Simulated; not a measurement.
# InP (F-43m): all-electron LAPW single point from a Python script

Wanted for InP (F-43m): an all-electron LAPW single point.

The COD entry's cell or inner coordinates are ideal or old and differ from later refinements, so a difference from it is no clean test against experiment.

All numbers are computed with an electronic-structure code, driven from Python. Level of theory: DFT PBE, all-electron LAPW.

**Measured values to compare with.**

A printed reference work, data compilation reports, for a bulk crystal of InP at 1.6 K: band gap 1.4236 eV (direct).

How close the calculation comes is told below.

### Step 1. The system

It takes space group F-43m (No. 216, cubic). The conventional cell has a = 5.861 Å, b = 5.861 Å, c = 5.861 Å, α = 90.00°, β = 90.00°, γ = 90.00°. Around In (site symmetry -43m) lie 4 P at 2.54 Å. P (site symmetry -43m) has 4 In at 2.54 Å in its first shell of neighbours.

No structure file is read: the coordinates are typed or built in the script.

### Step 2. Script

The input, inp_lapw.py:

```python
# -*- coding: utf-8 -*-
import dft
from pymatgen.core import Structure

lattice = dft.Lattice.of(
    (0.0, 2.9305, 2.9305),
    (2.9305, 0.0, 2.9305),
    (2.9305, 2.9305, 0.0),
)
sites = [
    ("In", (0.0, 0.0, 0.0)),
    ("P", (0.25, 0.25, 0.25)),
]
cell = dft.Crystal(lattice=lattice)
for symbol, position in sites:
    cell = cell.atom(symbol, position)

base = cell.calculation()
base = base.functional(dft.Functional.PBE).mixing("anderson")
base = base.kpoints(density=3.3)
base = base.occupations("fixed")
base = base.scf(tolerance=1e-07, lower_state_search="light", algorithm="density_mixing")
base = base.pseudopotentials("all_electron", lapw=True)
def show(event):
    row = event["data"]
    if event["event"] == "scf_iter" and row.get("harris_foulkes_ev") is not None:
        print(f"  iteration {row['iter']:3d}  Harris-Foulkes {row['harris_foulkes_ev']:.5f} eV  residual {row['dr2_ev']:.2e}")


done = base.session().plan().execute(on_event=show)
report = done.report

print("%-22s %14.5f eV" % ("F = E - TS", report["free_energy_ev"]))
print("%-22s %14.5f eV" % ("E", report["internal_energy_ev"]))
print("%-22s %14.5f eV" % ("Harris-Foulkes", report["harris_foulkes_ev"]))
print("%-22s %14.5f eV" % ("Fermi level", report["fermi_energy_ev"]))

final = Structure(done.lattice.cell_ang, [s.symbol for s in done.lattice.sites], [s.position_frac for s in done.lattice.sites])
for index, (site, neighbours) in enumerate(zip(final, final.get_all_neighbors(5.5))):
    first = min(n.nn_distance for n in neighbours)
    shell = [n for n in neighbours if n.nn_distance < 1.1 * first]
    mean = sum(n.nn_distance for n in shell) / len(shell)
    print(f"atom {index} {site.specie.symbol}: {len(shell)} neighbours within 1.1 of the shortest distance, mean {mean:.3f} A")

errors = report["lapw_basis_errors"]
print(f"estimated basis error {1000 * errors['total_ev_per_atom']:.3f} meV/atom, target {1000 * errors['basis_error_target_ev_per_atom']:.3f}")
for sphere in errors["spheres"]:
    print(f"  {sphere['species']:2s} muffin-tin radius {sphere['muffin_tin_radius_ang']:.3f} A, core shells {sphere['core_shells']}")
```

### Step 3. What the engine is handed

The engine receives this input:

```yaml
crystal:
  lattice:
    - [0.0, 2.9305, 2.9305]
    - [2.9305, 0.0, 2.9305]
    - [2.9305, 2.9305, 0.0]
  atoms:
    - { symbol: In, position: [0.0, 0.0, 0.0] }
    - { symbol: P, position: [0.25, 0.25, 0.25] }
kpoints:
  mp_grid:
    kspacing: 0.30303030303030304
hamiltonian:
  xc: pbe
  pseudopotentials:
    kind: all_electron
    lapw: {}
scf:
  algorithm: density_mixing
  convergence:
    dr2_threshold: 1.0e-07
  lower_state_search: light
  mixing:
    algorithm: anderson
  occupations:
    method: fixed
```

### Step 4. Running it

Run with:

```bash
> python inp_lapw.py
```

The log of the run:

```text
  iteration   1  Harris-Foulkes -169355.81938 eV  residual 1.27e+00
  iteration   2  Harris-Foulkes -169355.42818 eV  residual 6.59e-02
  iteration   3  Harris-Foulkes -169355.40202 eV  residual 1.46e-02
  iteration   4  Harris-Foulkes -169355.40237 eV  residual 5.13e-04
  iteration   5  Harris-Foulkes -169355.40257 eV  residual 2.42e-05
  iteration   6  Harris-Foulkes -169355.40261 eV  residual 1.31e-06
  iteration   7  Harris-Foulkes -169355.40262 eV  residual 1.11e-07
  iteration   8  Harris-Foulkes -169355.40262 eV  residual 3.45e-09
F = E - TS              -169355.40262 eV
E                       -169355.40262 eV
Harris-Foulkes          -169355.40262 eV
Fermi level                   9.10070 eV
atom 0 In: 4 neighbours within 1.1 of the shortest distance, mean 2.538 A
atom 1 P: 4 neighbours within 1.1 of the shortest distance, mean 2.538 A
estimated basis error 0.108 meV/atom, target 0.250
  P  muffin-tin radius 1.118 A, core shells 1
  In muffin-tin radius 1.420 A, core shells 6
```

It took 5 s on 1 thread of Intel Xeon 6975P-C (Granite Rapids), shared host; peak memory 0.38 GiB.

### Step 5. What the engine kept of the run

From the engine's report, whether the script printed it or not:

| item | value |
| --- | --- |
| SCF cycles in all | 8 |
| k-points solved | 20 |
| plane waves | 537 |
| bands | 21 |
| valence electrons | 34 |
| free energy (eV) | -169355.40262 |
| Fermi level (eV) | 9.101 |
| lowest empty less highest filled level on the mesh, by band count (eV) | 0.713 |

### Step 6. Outcome

| quantity | value |
| --- | --- |
| free energy | -169355.4026 eV (-84677.7013 eV/atom) |
| gap on the mesh | 0.71 eV |

In words: On the mesh the gap is 0.71 eV; the true edges may lie between its points. Measured gap of InP: 1.4236 eV (direct; 1.6 K; a printed reference work, data compilation). This calculation gives 0.71 eV (-49.9 %). Semilocal functionals underestimate gaps, which is the main cause of such a shortfall; excitons and temperature, left out, lower measured gaps and so can't explain it. Reading the output:
- With fixed filling the reported Fermi level is the top filled level among the k-points of the SCF.
- An absolute Fermi energy rests on an arbitrary zero of the periodic potential and has no direct meaning.
- Of the deposited cell: the entry's cell lengths or inner coordinates differ somewhat from later room-temperature determinations.
